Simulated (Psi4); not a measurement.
# CN (SMILES [C]#N) at UCCSD(T)/aug-cc-pVDZ-DK (DKH2, density fitting, density fitting for correlation, qc module occ)

Aim: the vertical doublet–quartet gap of CN at UCCSD(T)/aug-cc-pVDZ-DK (DKH2, density fitting, density fitting for correlation, qc module occ), from 2 runs. 

Program for the calculation: Psi4 1.11.

5 further runs of the same task are left out: 1 that didn't finish, 4 set aside as unsound or not needed.

**Experimental background.**

**Q: What is the bond length?**
A: Reference works give 1.1718 Å for the gas-phase molecule in its ²Σ ground state [1, 2]. This is the equilibrium separation, derived from molecular spectroscopy [1].

**Q: Where does the C–N stretch lie?**
A: The compiled harmonic wavenumber of gaseous ¹²C¹⁴N is 2068.705 cm⁻¹ [1], the value to set beside a harmonic calculation. Anharmonicity lowers the observed fundamental by roughly 26 cm⁻¹. A gas-phase fundamental of 2046.16 cm⁻¹, quoted from earlier work [4], lies only 22.5 cm⁻¹ below the harmonic value and so appears about 4 cm⁻¹ too high. In solid argon, infrared spectra place the band at 2044.4 cm⁻¹ [3, 4], and that of ¹³CN at 2002.2 cm⁻¹ [4]. These are fundamentals of the trapped radical, which the matrix may shift slightly from the gas.

**Q: What is known of electronic excitation, ionisation and electron attachment?**
A: Laser-induced fluorescence in acetonitrile or methane/nitrogen plasmas excites the B ²Σ⁺ ← X ²Σ⁺ transition at 387 nm [7]; this is a pump wavelength, not a measured absorption maximum. The compiled first ionisation energy is 14 eV [11], a rounded value. For the electron affinity, reference works give 3.82 eV [5] and 3.862 eV [6]; the second agrees with the accepted value, while the first is older and slightly low.

**Q: How strong is the bond, and what is the enthalpy of formation?**
A: The compiled dissociation energy D₀ is 755.6 kJ/mol [10], roughly 10 kJ/mol above the value now accepted. Compiled enthalpies of formation of the gas are 423 ± 4 kJ/mol [8] and, at 0 K, 456 ± 12 kJ/mol [9]. Both are old values, lying on either side of the roughly 440 kJ/mol now accepted, and the difference between them is far too large to come from temperature. None of these three energies is suited to a fine test.

Sources

[1] a printed reference work, on spectroscopic constants of diatomic molecules
[2] a printed reference work, on bond properties of heteronuclear diatomic molecules
[3] "Cyanides, Isocyanides, and Hydrides of Zn, Cd and Hg from Metal Atom and HCN Reactions: Matrix Infrared Spectra and Electronic Structure Calculations" (2021, doi:10.1002/cphc.202100011)
[4] "(Noble Gas) n ‐NC+ Molecular Ions in Noble Gas Matrices: Matrix Infrared Spectra and Electronic Structure Calculations" (2021, doi:10.1002/chem.202103142)
[5] a printed reference work, on molecular dipole moments, polarizabilities and electron affinities
[6] a printed reference work, on electron affinities and ionization of atoms and molecules
[7] a printed reference work, on laser-induced fluorescence detection of plasma species
[8] a printed reference work, on thermochemical and electrochemical data tables
[9] a printed reference work, on standard thermodynamic properties of substances
[10] a printed reference work, on spatial-energy parameters and molecular dissociation energies
[11] a printed reference work, on molecular orbital description of homonuclear diatomic molecules

This is context; the session makes no direct comparison.

### Step 1. The structure to begin with

CN has 2 atoms, charge 0, and is taken as a doublet. As SMILES, `[C]#N`. Geometry: relaxed at PBE0-D4/def2-TZVP.

Bond lengths: C1–N2 1.160 Å.

### Step 2. A single-point energy at UCCSD(T)/aug-cc-pVDZ-DK (DKH2, density fitting, density fitting for correlation, qc module occ)

Input file cn.json:

```json
{
  "schema_name": "qcschema_input",
  "schema_version": 1,
  "molecule": {
    "schema_name": "qcschema_molecule",
    "schema_version": 2,
    "symbols": ["C", "N"],
    "geometry": [0.93654827, -0.30311207, 0.48225811, -0.93654827, 0.30311207, -0.48225811],
    "molecular_charge": 0,
    "molecular_multiplicity": 2,
    "fix_symmetry": "c1"
  },
  "driver": "energy",
  "model": {
    "method": "ccsd(t)",
    "basis": "aug-cc-pVDZ-DK"
  },
  "keywords": {
    "reference": "uhf",
    "freeze_core": true,
    "scf_type": "df",
    "cc_type": "df",
    "qc_module": "occ",
    "relativistic": "dkh",
    "dkh_order": 2
  }
}
```

Launch:

```
$ psi4 --qcschema cn.json -n 1 --memory 1600MB
```

stdout:

```text
[...]
  Running in c1 symmetry.
[...]
  Nuclear repulsion =   19.157741520241903
[...]
  Multiplicity = 2
[...]
  Nalpha       = 7
  Nbeta        = 6
[...]
    Number of basis functions: 46
[...]
   @DF-UHF iter   1:   -92.16846762899314   -9.11961e-01   8.53795e-03 DIIS/ADIIS
[...]
   @DF-UHF iter  16:   -92.26077249781881   -2.13163e-13   6.53330e-09 DIIS
[...]
   @S^2 Observed:                1.103892682E+00
[...]
    Orbital Energies [Eh]
    ---------------------
    Alpha Occupied:
       1A    -15.623336     2A    -11.369385     3A     -1.255557
       4A     -0.741564     5A     -0.568809     6A     -0.522942
       7A     -0.522942
    Alpha Virtual:
       8A      0.078510     9A      0.086787    10A      0.092172
      11A      0.092172    12A      0.145905    13A      0.145905
      14A      0.191131    15A      0.252932    16A      0.252932
      17A      0.315413    18A      0.420376    19A      0.420376
      20A      0.472532    21A      0.574552    22A      0.574552
      23A      0.626486    24A      0.673377    25A      0.673377
[...]
  @DF-UHF Final Energy:   -92.26077249781881
   => Energetics <=
    Nuclear Repulsion Energy =             19.1577415202419026
    One-Electron Energy =                -162.3084609551687265
    Two-Electron Energy =                  50.8899469371080215
    Total Energy =                        -92.2607724978188060
  UHF NO Occupations:
  HONO-2 :    5  A 1.9082844
  HONO-1 :    6  A 1.9082844
[...]
 Multipole Moments:
 ------------------------------------------------------------------------------------
     Multipole            Electronic (a.u.)      Nuclear  (a.u.)        Total (a.u.)
 ------------------------------------------------------------------------------------
 L = 1.  Multiply by 2.5417464519 to convert [e a0] to [Debye]
 Dipole X            :          0.0000000            0.0000000            0.0000000
 Dipole Y            :          0.0000000           -0.0000000            0.0000000
 Dipole Z            :          0.8654728            0.0015550            0.8670278
 Magnitude           :                                                    0.8670278
[...]
	DF-SCS-MP2 Total Energy (a.u.)     :   -92.48297340977714
	DF-SOS-MP2 Total Energy (a.u.)     :   -92.47748001144475
	DF-SCS(N)-MP2 Total Energy (a.u.)  :   -92.37779423116346
[...]
	DF-MP2 Total Energy (a.u.)         :   -92.49396020644193
[...]
	DF-CCSD Total Energy (a.u.)        :   -92.53146771626788
[...]
	DF-CCSD(T) Total Energy (a.u.)     :   -92.54494975852855
[...]
```

The result, in JSON:

```text
{
 "driver": "energy",
 "model": {
  "method": "ccsd(t)",
  "basis": "aug-cc-pVDZ-DK"
 },
 "success": true,
 "return_result": -92.54494975852855,
 "properties": {
  "calcinfo_nbasis": 46,
  "calcinfo_nmo": 46,
  "calcinfo_nalpha": 7,
  "calcinfo_nbeta": 6,
  "calcinfo_natom": 2,
  "nuclear_repulsion_energy": 19.157741520241903,
  "return_energy": -92.54494975852855,
  "scf_one_electron_energy": -162.30846095516873,
  "scf_two_electron_energy": 50.88994693710802,
  "scf_dipole_moment": [3.8615592078357444e-16, 2.4216918109858296e-14, 0.8670278358766339],
  "scf_total_energy": -92.2607724978188,
  "scf_iterations": 16,
  "mp2_same_spin_correlation_energy": -0.06648962121855308,
  "mp2_opposite_spin_correlation_energy": -0.16669808740457273,
  "mp2_singles_energy": 0.0,
  "mp2_doubles_energy": -0.23318770862312582,
  "mp2_correlation_energy": -0.23318770862312022,
  "mp2_total_energy": -92.49396020644193,
  "ccsd_singles_energy": 0.0,
  "ccsd_doubles_energy": -0.2706952184490774,
  "ccsd_correlation_energy": -0.2706952184490774,
  "ccsd_total_energy": -92.53146771626788,
  "ccsd_prt_pr_correlation_energy": -0.2841772607097397,
  "ccsd_prt_pr_total_energy": -92.54494975852855
 }
}
```

It took 12 s on 1 thread of AMD EPYC 7B13 (Zen 3), shared host; peak memory 0.21 GiB.

### Step 3. The quartet at the same level

Input file job.in:

```
memory 1600 mb

molecule {
  0 4
  C      0.93654827    -0.30311207     0.48225811
  N     -0.93654827     0.30311207    -0.48225811
  units au
  symmetry c1
}

set globals {
  basis aug-cc-pVDZ-DK
  reference uhf
  freeze_core true
  scf_type df
  cc_type df
  qc_module occ
  relativistic dkh
  dkh_order 2
}

e_tot = energy('ccsd(t)')
```

Launch:

```
$ psi4 -i job.in -o job.out -n 1
```

job.out:

```text
[...]
  Running in c1 symmetry.
[...]
  Nuclear repulsion =   19.157741520241903
[...]
  Multiplicity = 4
[...]
  Nalpha       = 8
  Nbeta        = 5
[...]
    Number of basis functions: 46
[...]
   @DF-UHF iter   1:   -92.03036774925636   -7.73861e-01   5.17495e-03 ADIIS/DIIS
[...]
   @DF-UHF iter  17:   -92.08087950688619   -1.22213e-12   4.59855e-09 DIIS
[...]
   @S^2 Observed:                3.832694406E+00
[...]
    Orbital Energies [Eh]
    ---------------------
    Alpha Occupied:
       1A    -15.639804     2A    -11.368548     3A     -1.347396
       4A     -0.783041     5A     -0.705456     6A     -0.606809
       7A     -0.548846     8A     -0.318713
    Alpha Virtual:
       9A      0.078180    10A      0.087180    11A      0.088106
      12A      0.097569    13A      0.137500    14A      0.188243
      15A      0.199797    16A      0.235431    17A      0.306102
      18A      0.409126    19A      0.409147    20A      0.471663
      21A      0.540361    22A      0.573777    23A      0.621196
      24A      0.644377    25A      0.670105    26A      0.742951
[...]
  @DF-UHF Final Energy:   -92.08087950688619
   => Energetics <=
    Nuclear Repulsion Energy =             19.1577415202419026
    One-Electron Energy =                -161.9483102215714041
    Two-Electron Energy =                  50.7096891944433139
    Total Energy =                        -92.0808795068861912
  UHF NO Occupations:
  HONO-2 :    6  A 1.0000000
  HONO-1 :    7  A 1.0000000
[...]
 Multipole Moments:
 ------------------------------------------------------------------------------------
     Multipole            Electronic (a.u.)      Nuclear  (a.u.)        Total (a.u.)
 ------------------------------------------------------------------------------------
 L = 1.  Multiply by 2.5417464519 to convert [e a0] to [Debye]
 Dipole X            :          0.0000000            0.0000000            0.0000000
 Dipole Y            :          0.0000000           -0.0000000            0.0000000
 Dipole Z            :          0.6771576            0.0015550            0.6787126
 Magnitude           :                                                    0.6787126
[...]
	DF-SCS-MP2 Total Energy (a.u.)     :   -92.25510650310828
	DF-SOS-MP2 Total Energy (a.u.)     :   -92.25124307177001
	DF-SCS(N)-MP2 Total Energy (a.u.)  :   -92.17047224147433
[...]
	DF-MP2 Total Energy (a.u.)         :   -92.26283336578483
[...]
	DF-CCSD Total Energy (a.u.)        :   -92.29768482689730
[...]
	DF-CCSD(T) Total Energy (a.u.)     :   -92.30867696278773
[...]
```

It took 11 s on 1 thread of AMD EPYC 7B13 (Zen 3), shared host; peak memory 0.22 GiB.

### Step 4. What came out

At UCCSD(T)/aug-cc-pVDZ-DK (DKH2, density fitting, density fitting for correlation, qc module occ), 2 core orbitals frozen:

| quantity | value |
| --- | --- |
| doublet: total energy | -92.54495 Eh |
| doublet: HOMO energy (Hartree–Fock orbitals) (highest over α and β) | -14.23 eV |
| doublet: LUMO energy (Hartree–Fock orbitals) (lowest over α and β) | -1.09 eV |
| doublet: correlation energy (2 core orbitals frozen) | -284.2 mEh |
| doublet: (T) correction | -13.48 mEh |
| doublet: ⟨S²⟩ of the reference determinant | 1.104 |
| quartet: total energy | -92.30868 Eh |
| quartet: HOMO energy (Hartree–Fock orbitals) (highest over α and β) | -8.67 eV |
| quartet: LUMO energy (Hartree–Fock orbitals) (lowest over α and β) | -0.56 eV |
| quartet: correlation energy (2 core orbitals frozen) | -227.8 mEh |
| quartet: (T) correction | -10.99 mEh |
| quartet: ⟨S²⟩ of the reference determinant | 3.833 |
| vertical energy of the quartet above the doublet | 6.429 eV |

At this shape the quartet lies 6.43 eV (148 kcal/mol) above the doublet. ⟨S²⟩ (doublet) is 1.10 where a pure doublet has 0.75: the reference is spin-contaminated. The triples (doublet) make up 4.7 % of the correlation energy. The triples (quartet) make up 4.8 % of the correlation energy.
